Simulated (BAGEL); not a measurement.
**A workflow on CH2O2 (formic acid)**

We compute a single-point energy (HF/cc-pVDZ), then a single-point energy (NEVPT2(2,2)/cc-pVDZ), then the energy (CASPT2(2,2)/cc-pVDZ) of CH2O2 (formic acid). 

The calculation is run with BAGEL 1.2.2.

1 further run of the same task is left out (set aside as unsound or not needed).

**What is known from experiment.**

The thermochemical, structural and electrical data below are compiled values for the gas; the vibrational bands come from ices.

The formation enthalpy from the elements at 298 K is −378.6 kJ/mol [1], and another reference work gives a standard gas-phase value of −378.7 kJ/mol [3]. At 0 K the values are −371.6 kJ/mol [1] and −371.4 kJ/mol [2]. The 0 K pair is the simpler target, but a static atomisation energy must first be lowered by the molecule's zero-point energy, roughly 90 kJ/mol. A compiled atomisation enthalpy of 481.4 kcal/mol [11] rests on an old heat of formation and lies about 4 kcal/mol below the modern 298 K value, so it should not serve as a benchmark.

The proton affinity is 742.0 kJ/mol [7]; the carbonyl oxygen is the favoured site of protonation. The first ionisation energy is 11.33 eV [4], which matches the known adiabatic threshold; a vertical calculation should come out higher.

The dipole moment is 1.41 D [10]. This is the size known for the more stable conformer, whose hydroxyl hydrogen points towards the carbonyl oxygen. The other conformer has a dipole more than twice as large, so the conformer must be checked before comparing.

Rotational spectroscopy gives A = 77512.23 MHz, B = 12055.1 MHz and C = 10416.15 MHz in the A-reduction [6]. A separate ground-state value, A₀ = 2.58548 cm⁻¹ [5], agrees with the first of these to within about 2 MHz.

An older structure, derived from the spectra of several isotopic species, has bond lengths of 1.202 Å for C=O, 1.343 Å for C–O, 1.097 Å for C–H and 0.972 Å for O–H [5]. The angles are 124.9° for O–C=O, 124.1° for H–C=O and 106.3° for C–O–H [5]. Disagreements of a few thousandths of an ångström with a computed equilibrium geometry carry little weight.

The vibrational bands are a guide to assignment rather than a test of free-molecule frequencies. In CO or CO₂ ice containing about 10% HCOOH, infrared transmission shows a C–O stretch at 1154 cm⁻¹, assigned to the monomer and strongest in CO₂ [8]. In a 1:1 ice with water at 15 K, the C–O stretch is placed at 1211 cm⁻¹ [9]. The first is the closer to the free molecule, where this mode lies near 1100 cm⁻¹; hydrogen bonding to water probably accounts for much of the difference.

The same water ice gives the C=O stretch at 1685 cm⁻¹, the C–H stretch at 2932 cm⁻¹ and a C–H bend at 1067 cm⁻¹ [9]. The C=O band overlaps the water bend and lies well below its usual gas-phase position, by roughly 90 cm⁻¹. A further band at 1380 cm⁻¹ is labelled an OH/CH stretch [9], though at that wavenumber it can only be a bending mode.

Sources

[1] a printed reference work, on atmospheric reaction rates and gas-phase formation enthalpies
[2] a printed reference work, on standard thermodynamic properties of substances
[3] a printed reference work, on standard thermodynamic properties of chemical substances
[4] a printed reference work, on gas-phase proton affinities and ionisation energies
[5] a printed reference work, on rotational constants and structures of polyatomic molecules
[6] a printed reference work, on rotational and centrifugal distortion constants of asymmetric rotors
[7] a printed reference work, on gas-phase proton affinities of small molecules
[8] "Infrared spectroscopy of HCOOH in interstellar ice analogues" (2007, arXiv:0705.0002)
[9] "Processing of formic acid-containing ice by heavy and energetic cosmic ray analogues" (2014, arXiv:1411.1991)
[10] a printed reference work, on gas-phase electric dipole moments of small molecules
[11] a printed reference work, on atomization energies and formation heats of organic molecules

The runs below aren't set against these values.

### 1 The system as given

CH2O2 has 5 atoms, charge 0, and is taken as a singlet. SMILES: `O=CO`. The C2–H4 distance was set to 1.759 Å, away from the relaxed value. At this shape a bond of the SMILES string is far longer than usual.

Bond lengths: O1–C2 1.194 Å, C2–O3 1.335 Å, O3–H5 0.969 Å. Angles: O1–C2–O3 125.1°, C2–O3–H5 107.3°. A long bond or contact: C2–H4 1.759 Å.

### 2 The energy at HF/cc-pVDZ (density fitting with svp-jkfit) (run 1)

File job.json:

```json
{ "bagel": [

{
  "title": "molecule",
  "basis": "cc-pvdz.json",
  "df_basis": "svp-jkfit",
  "angstrom": false,
  "geometry": [
    { "atom": "O", "xyz": [ -0.27701684, -0.00194642,  3.11570862 ] },
    { "atom": "C", "xyz": [  0.01825286,  0.14637819,  0.88337515 ] },
    { "atom": "O", "xyz": [  1.31811988,  1.96153572, -0.29211008 ] },
    { "atom": "H", "xyz": [ -1.19387227, -1.99371775, -1.35126756 ] },
    { "atom": "H", "xyz": [  1.95270881,  3.09792252,  0.99630519 ] }
  ]
},
{
  "title": "hf"
},
{
  "title": "print",
  "file": "orbitals.molden",
  "orbitals": true
}

]}
```

The basis set cc-pVDZ is read from a file made from the Basis Set Exchange's data (not shown).

Run with:

```bash
$ BAGEL_NUM_THREADS=1 BAGEL job.json > job.out
```

Standard output:

```text
* using 1 threads per process

  ===============================================================
  ===============================================================

  *** Geometry ***

  { "atom" : "O", "xyz" : [     -0.277017,     -0.001946,      3.115709 ] },
  { "atom" : "C", "xyz" : [      0.018253,      0.146378,      0.883375 ] },
  { "atom" : "O", "xyz" : [      1.318120,      1.961536,     -0.292110 ] },
  { "atom" : "H", "xyz" : [     -1.193872,     -1.993718,     -1.351268 ] },
  { "atom" : "H", "xyz" : [      1.952709,      3.097923,      0.996305 ] },

  Number of auxiliary basis functions:      265

  Since a DF basis is specified, we compute 2- and 3-index integrals:
    o Being stored without compression. Storage requirement is 0.006 GB

  Number of basis functions:       52
  Number of electrons      :       24

    * METHOD: MOLECULE                             0.05

  *** RHF ***

  === Nuclear Repulsion ===
    68.5073689330

      * DIIS with orbital gradients will be used.

  === RHF iteration (cc-pvdz.json) ===
      0       -188.45217802          0.02583037           0.01
      1       -188.57147490          0.02007876           0.01
      2       -188.67091527          0.00255350           0.01
      3       -188.67271341          0.00134717           0.01
      4       -188.67332738          0.00029976           0.01
      5       -188.67339116          0.00015050           0.01
      6       -188.67340948          0.00007443           0.01
      7       -188.67341449          0.00001394           0.01
      8       -188.67341460          0.00000651           0.01
      9       -188.67341462          0.00000265           0.01
     10       -188.67341462          0.00000096           0.01
     11       -188.67341462          0.00000042           0.01
     12       -188.67341462          0.00000017           0.01
     13       -188.67341462          0.00000007           0.01
     14       -188.67341462          0.00000004           0.01
     15       -188.67341462          0.00000002           0.01
     16       -188.67341462          0.00000001           0.01
    * SCF iteration converged.

    * Permanent dipole moment:
           (   -0.322806,    -0.443391,     0.347097) a.u.

    * METHOD: HF                                   0.19

    * METHOD: PRINT                                0.00

  ===============================================================
```

Wall time 0.38 s (1 thread of Arm Neoverse V2, shared host); peak memory 0.15 GiB.

### 3 The energy at NEVPT2(2,2)/cc-pVDZ (density fitting with svp-jkfit) (run 2)

File nevpt2.json:

```json
{ "bagel" : [

{
  "title" : "molecule",
  "basis" : "cc-pvdz.json",
  "df_basis" : "svp-jkfit",
  "geometry" : [
    { "atom" : "O", "xyz" : [    -0.27701684,    -0.00194642,     3.11570862 ] },
    { "atom" : "C", "xyz" : [     0.01825286,     0.14637819,     0.88337515 ] },
    { "atom" : "O", "xyz" : [     1.31811988,     1.96153572,    -0.29211008 ] },
    { "atom" : "H", "xyz" : [    -1.19387227,    -1.99371775,    -1.35126756 ] },
    { "atom" : "H", "xyz" : [     1.95270881,     3.09792252,     0.99630519 ] }
  ]
},

{
  "title" : "hf"
},

{
  "title" : "nevpt2",
  "nstate" : 1,
  "nact" : 2,
  "nclosed" : 11,
  "active" : [12, 13],
  "maxiter" : 200,
  "natocc" : true,
  "ncore" : 3
},

{
  "title" : "print",
  "file" : "orbitals.molden",
  "orbitals" : true
}

]}
```

The basis set cc-pVDZ is read from a file made from the Basis Set Exchange's data (not shown).

Run with:

```bash
$ BAGEL_NUM_THREADS=1 BAGEL nevpt2.json > nevpt2.out
```

Standard output:

```text
* using 1 threads per process

  ===============================================================
  ===============================================================

  *** Geometry ***

  { "atom" : "O", "xyz" : [     -0.277017,     -0.001946,      3.115709 ] },
  { "atom" : "C", "xyz" : [      0.018253,      0.146378,      0.883375 ] },
  { "atom" : "O", "xyz" : [      1.318120,      1.961536,     -0.292110 ] },
  { "atom" : "H", "xyz" : [     -1.193872,     -1.993718,     -1.351268 ] },
  { "atom" : "H", "xyz" : [      1.952709,      3.097923,      0.996305 ] },

  Number of auxiliary basis functions:      265

  Since a DF basis is specified, we compute 2- and 3-index integrals:
    o Being stored without compression. Storage requirement is 0.006 GB

  Number of basis functions:       52
  Number of electrons      :       24

    * METHOD: MOLECULE                             0.05

  *** RHF ***

  === Nuclear Repulsion ===
    68.5073689330

      * DIIS with orbital gradients will be used.

  === RHF iteration (cc-pvdz.json) ===
      0       -188.45217802          0.02583037           0.01
      1       -188.57147490          0.02007876           0.01
      2       -188.67091527          0.00255350           0.01
      3       -188.67271341          0.00134717           0.01
      4       -188.67332738          0.00029976           0.01
      5       -188.67339116          0.00015050           0.01
      6       -188.67340948          0.00007443           0.01
      7       -188.67341449          0.00001394           0.01
      8       -188.67341460          0.00000651           0.01
      9       -188.67341462          0.00000265           0.01
     10       -188.67341462          0.00000096           0.01
     11       -188.67341462          0.00000042           0.01
     12       -188.67341462          0.00000017           0.01
     13       -188.67341462          0.00000007           0.01
     14       -188.67341462          0.00000004           0.01
     15       -188.67341462          0.00000002           0.01
     16       -188.67341462          0.00000001           0.01
    * SCF iteration converged.

    * Permanent dipole moment:
           (   -0.322806,    -0.443391,     0.347097) a.u.

    * METHOD: HF                                   0.20

    * freezing 3 orbitals
  ---------------------------
      CASSCF calculation
  ---------------------------

    ==== Active orbitals : =====
         Orbital 12
         Orbital 13
    ============================

    * nstate   :      1
    * nclosed  :     11
    * nact     :      2
    * nvirt    :     39
  === CASSCF iteration (cc-pvdz.json) ===

    * Using the second-order algorithm

      0  0      -188.68542432     3.16e-03      0.01

      1  0      -188.71043311     3.02e-03      0.06

      2  0      -188.71485125     9.34e-04      0.06

      3  0      -188.71503317     2.11e-04      0.07

      4  0      -188.71503918     4.59e-05      0.06

      5  0      -188.71503940     1.02e-05      0.06

      6  0      -188.71503941     2.29e-06      0.06

      7  0      -188.71503941     5.18e-07      0.06

      8  0      -188.71503941     1.17e-07      0.06

      9  0      -188.71503941     2.64e-08      0.06

     10  0      -188.71503941     5.96e-09      0.05

    * Second-order optimization converged. *

     guess   0:   closed 1.                   open ..

  === FCI iteration ===

      0  0      -188.67139363     8.55e-02      0.00
      1  0      -188.71503218     9.63e-04      0.00
      2  0 *    -188.71503941     2.78e-16      0.00

     * ci vector, state   0, <S^2> = 0.0000
       2.     0.9689385831
       .2    -0.2473014805

  === DF-NEVPT2 calculation ===

    * 3-index integral transformation done
    * assembly done

      NEVPT2 correlation energy:   -0.4813950650      0.04

          (+0)     -0.4155840115
          (+0)'    -0.0111457944
          (+1)     -0.0227010807
          (+1)'    -0.0000000000
          (+2)     -0.0005445738
          (-1)     -0.0267066520
          (-1)'     0.0000000000
          (-2)     -0.0047129526

      NEVPT2 total energy:       -189.1964344746

    * METHOD: NEVPT2                               0.70

    * METHOD: PRINT                                0.00

  ===============================================================
```

Wall time 1.1 s (1 thread of Arm Neoverse V2, shared host); peak memory 0.15 GiB.

### 4 A single-point energy at CASPT2(2,2)/cc-pVDZ (density fitting with svp-jkfit) (run 3)

File caspt2.json:

```json
{ "bagel": [

{
  "title": "molecule",
  "basis": "cc-pvdz.json",
  "df_basis": "svp-jkfit",
  "geometry": [
    { "atom": "O", "xyz": [ -0.27701684, -0.00194642,  3.11570862 ] },
    { "atom": "C", "xyz": [  0.01825286,  0.14637819,  0.88337515 ] },
    { "atom": "O", "xyz": [  1.31811988,  1.96153572, -0.29211008 ] },
    { "atom": "H", "xyz": [ -1.19387227, -1.99371775, -1.35126756 ] },
    { "atom": "H", "xyz": [  1.95270881,  3.09792252,  0.99630519 ] }
  ]
},
{
  "title": "hf"
},
{
  "title": "casscf",
  "nstate": 1,
  "nact": 2,
  "nclosed": 11,
  "active": [12, 13],
  "maxiter": 200,
  "natocc": "true"
},
{
  "title": "print",
  "file": "orbitals.molden",
  "orbitals": "true"
},
{
  "title": "smith",
  "method": "caspt2",
  "ms": "true",
  "xms": "true",
  "sssr": "true",
  "shift": 0.2,
  "shift_imag": "true",
  "ncore": 3
}

]}
```

The basis set cc-pVDZ is read from a file made from the Basis Set Exchange's data (not shown).

Run with:

```bash
$ BAGEL_NUM_THREADS=1 BAGEL caspt2.json > caspt2.out
```

Standard output:

```text
* using 1 threads per process

  ===============================================================
  ===============================================================

  *** Geometry ***

  { "atom" : "O", "xyz" : [     -0.277017,     -0.001946,      3.115709 ] },
  { "atom" : "C", "xyz" : [      0.018253,      0.146378,      0.883375 ] },
  { "atom" : "O", "xyz" : [      1.318120,      1.961536,     -0.292110 ] },
  { "atom" : "H", "xyz" : [     -1.193872,     -1.993718,     -1.351268 ] },
  { "atom" : "H", "xyz" : [      1.952709,      3.097923,      0.996305 ] },

  Number of auxiliary basis functions:      265

  Since a DF basis is specified, we compute 2- and 3-index integrals:
    o Being stored without compression. Storage requirement is 0.006 GB

  Number of basis functions:       52
  Number of electrons      :       24

    * METHOD: MOLECULE                             0.06

  *** RHF ***

  === Nuclear Repulsion ===
    68.5073689330

      * DIIS with orbital gradients will be used.

  === RHF iteration (cc-pvdz.json) ===
      0       -188.45217802          0.02583037           0.01
      1       -188.57147490          0.02007876           0.01
      2       -188.67091527          0.00255350           0.01
      3       -188.67271341          0.00134717           0.01
      4       -188.67332738          0.00029976           0.01
      5       -188.67339116          0.00015050           0.01
      6       -188.67340948          0.00007443           0.01
      7       -188.67341449          0.00001394           0.01
      8       -188.67341460          0.00000651           0.01
      9       -188.67341462          0.00000265           0.01
     10       -188.67341462          0.00000096           0.01
     11       -188.67341462          0.00000042           0.01
     12       -188.67341462          0.00000017           0.01
     13       -188.67341462          0.00000007           0.01
     14       -188.67341462          0.00000004           0.01
     15       -188.67341462          0.00000002           0.01
     16       -188.67341462          0.00000001           0.01
    * SCF iteration converged.

    * Permanent dipole moment:
           (   -0.322806,    -0.443391,     0.347097) a.u.

    * METHOD: HF                                   0.20

  ---------------------------
      CASSCF calculation
  ---------------------------

    ==== Active orbitals : =====
         Orbital 12
         Orbital 13
    ============================

    * nstate   :      1
    * nclosed  :     11
    * nact     :      2
    * nvirt    :     39
  === CASSCF iteration (cc-pvdz.json) ===

    * Using the second-order algorithm

      0  0      -188.68542432     3.16e-03      0.01

      1  0      -188.71043311     3.02e-03      0.07

      2  0      -188.71485125     9.34e-04      0.06

      3  0      -188.71503317     2.11e-04      0.06

      4  0      -188.71503918     4.59e-05      0.06

      5  0      -188.71503940     1.02e-05      0.06

      6  0      -188.71503941     2.29e-06      0.06

      7  0      -188.71503941     5.18e-07      0.06

      8  0      -188.71503941     1.17e-07      0.06

      9  0      -188.71503941     2.64e-08      0.06

     10  0      -188.71503941     5.96e-09      0.05

    * Second-order optimization converged. *

     guess   0:   closed 1.                   open ..

  === FCI iteration ===

      0  0      -188.67139363     8.55e-02      0.00
      1  0      -188.71503218     9.63e-04      0.00
      2  0 *    -188.71503941     2.78e-16      0.00

     * ci vector, state   0, <S^2> = 0.0000
       2.     0.9689385831
       .2    -0.2473014805

    * METHOD: CASSCF                               0.64

    * METHOD: PRINT                                0.00

  === SMITH program ===

    * freezing 3 orbitals

    * Approximate memory requirement for SMITH calulation per MPI process:
      o Storage requirement for T-amplitude, lambda, and residual is 0.00 GB
      o Storage requirement for MO integrals is 0.00 GB
    * Calculating and saving rdm4f

    * Zeroth order energy : state  0       -0.8343350080

    * CASPT2 iteration is performed using orthogonal basis

      -------------------------------------------  CASPT2 iteration  ---------------------------------------------------
       #      aibj      arbs      arbi      airj      risj      airs      arst      rist         Etot      error   time
      ------------------------------------------------------------------------------------------------------------------

       0  -0.41518  -0.00580  -0.02804  -0.02397  -0.00079  -0.01004   0.00000  -0.00000   -0.4838139  0.0016385   0.02
       1  -0.41530  -0.00583  -0.02811  -0.02421  -0.00083  -0.01019  -0.00000  -0.00000   -0.4844719  0.0002563   0.02
       2  -0.41530  -0.00583  -0.02811  -0.02422  -0.00083  -0.01019  -0.00000  -0.00000   -0.4844894  0.0000557   0.02
       3  -0.41530  -0.00583  -0.02811  -0.02422  -0.00084  -0.01019  -0.00000  -0.00000   -0.4844902  0.0000112   0.02
       4  -0.41530  -0.00583  -0.02811  -0.02422  -0.00084  -0.01019   0.00000  -0.00000   -0.4844902  0.0000017   0.02
       5  -0.41530  -0.00583  -0.02811  -0.02422  -0.00084  -0.01019   0.00000  -0.00000   -0.4844902  0.0000002   0.02

      ------------------------------------------------------------------------------------------------------------------

    * CASPT2 energy : state  0     -189.2014912995
        w/o shift correction       -189.1995296011
        reference weight              0.8776110492

    * METHOD: SMITH                                0.16

  ===============================================================
```

It took 1.2 s on 1 thread of Arm Neoverse V2, shared host; peak memory 0.15 GiB.

### 5 What came out

| quantity | value |
| --- | --- |
| run 1, HF/cc-pVDZ: total energy | -188.67341 Eh |
| run 1, HF/cc-pVDZ: dipole moment | 1.65 D |
| run 1, HF/cc-pVDZ: HOMO energy | -11.40 eV |
| run 1, HF/cc-pVDZ: LUMO energy | 2.16 eV |
| run 1, HF/cc-pVDZ: HOMO–LUMO gap | 13.56 eV |
| run 2, NEVPT2(2,2)/cc-pVDZ: total energy | -189.19643 Eh |
| run 3, CASPT2(2,2)/cc-pVDZ: total energy | -189.20149 Eh |
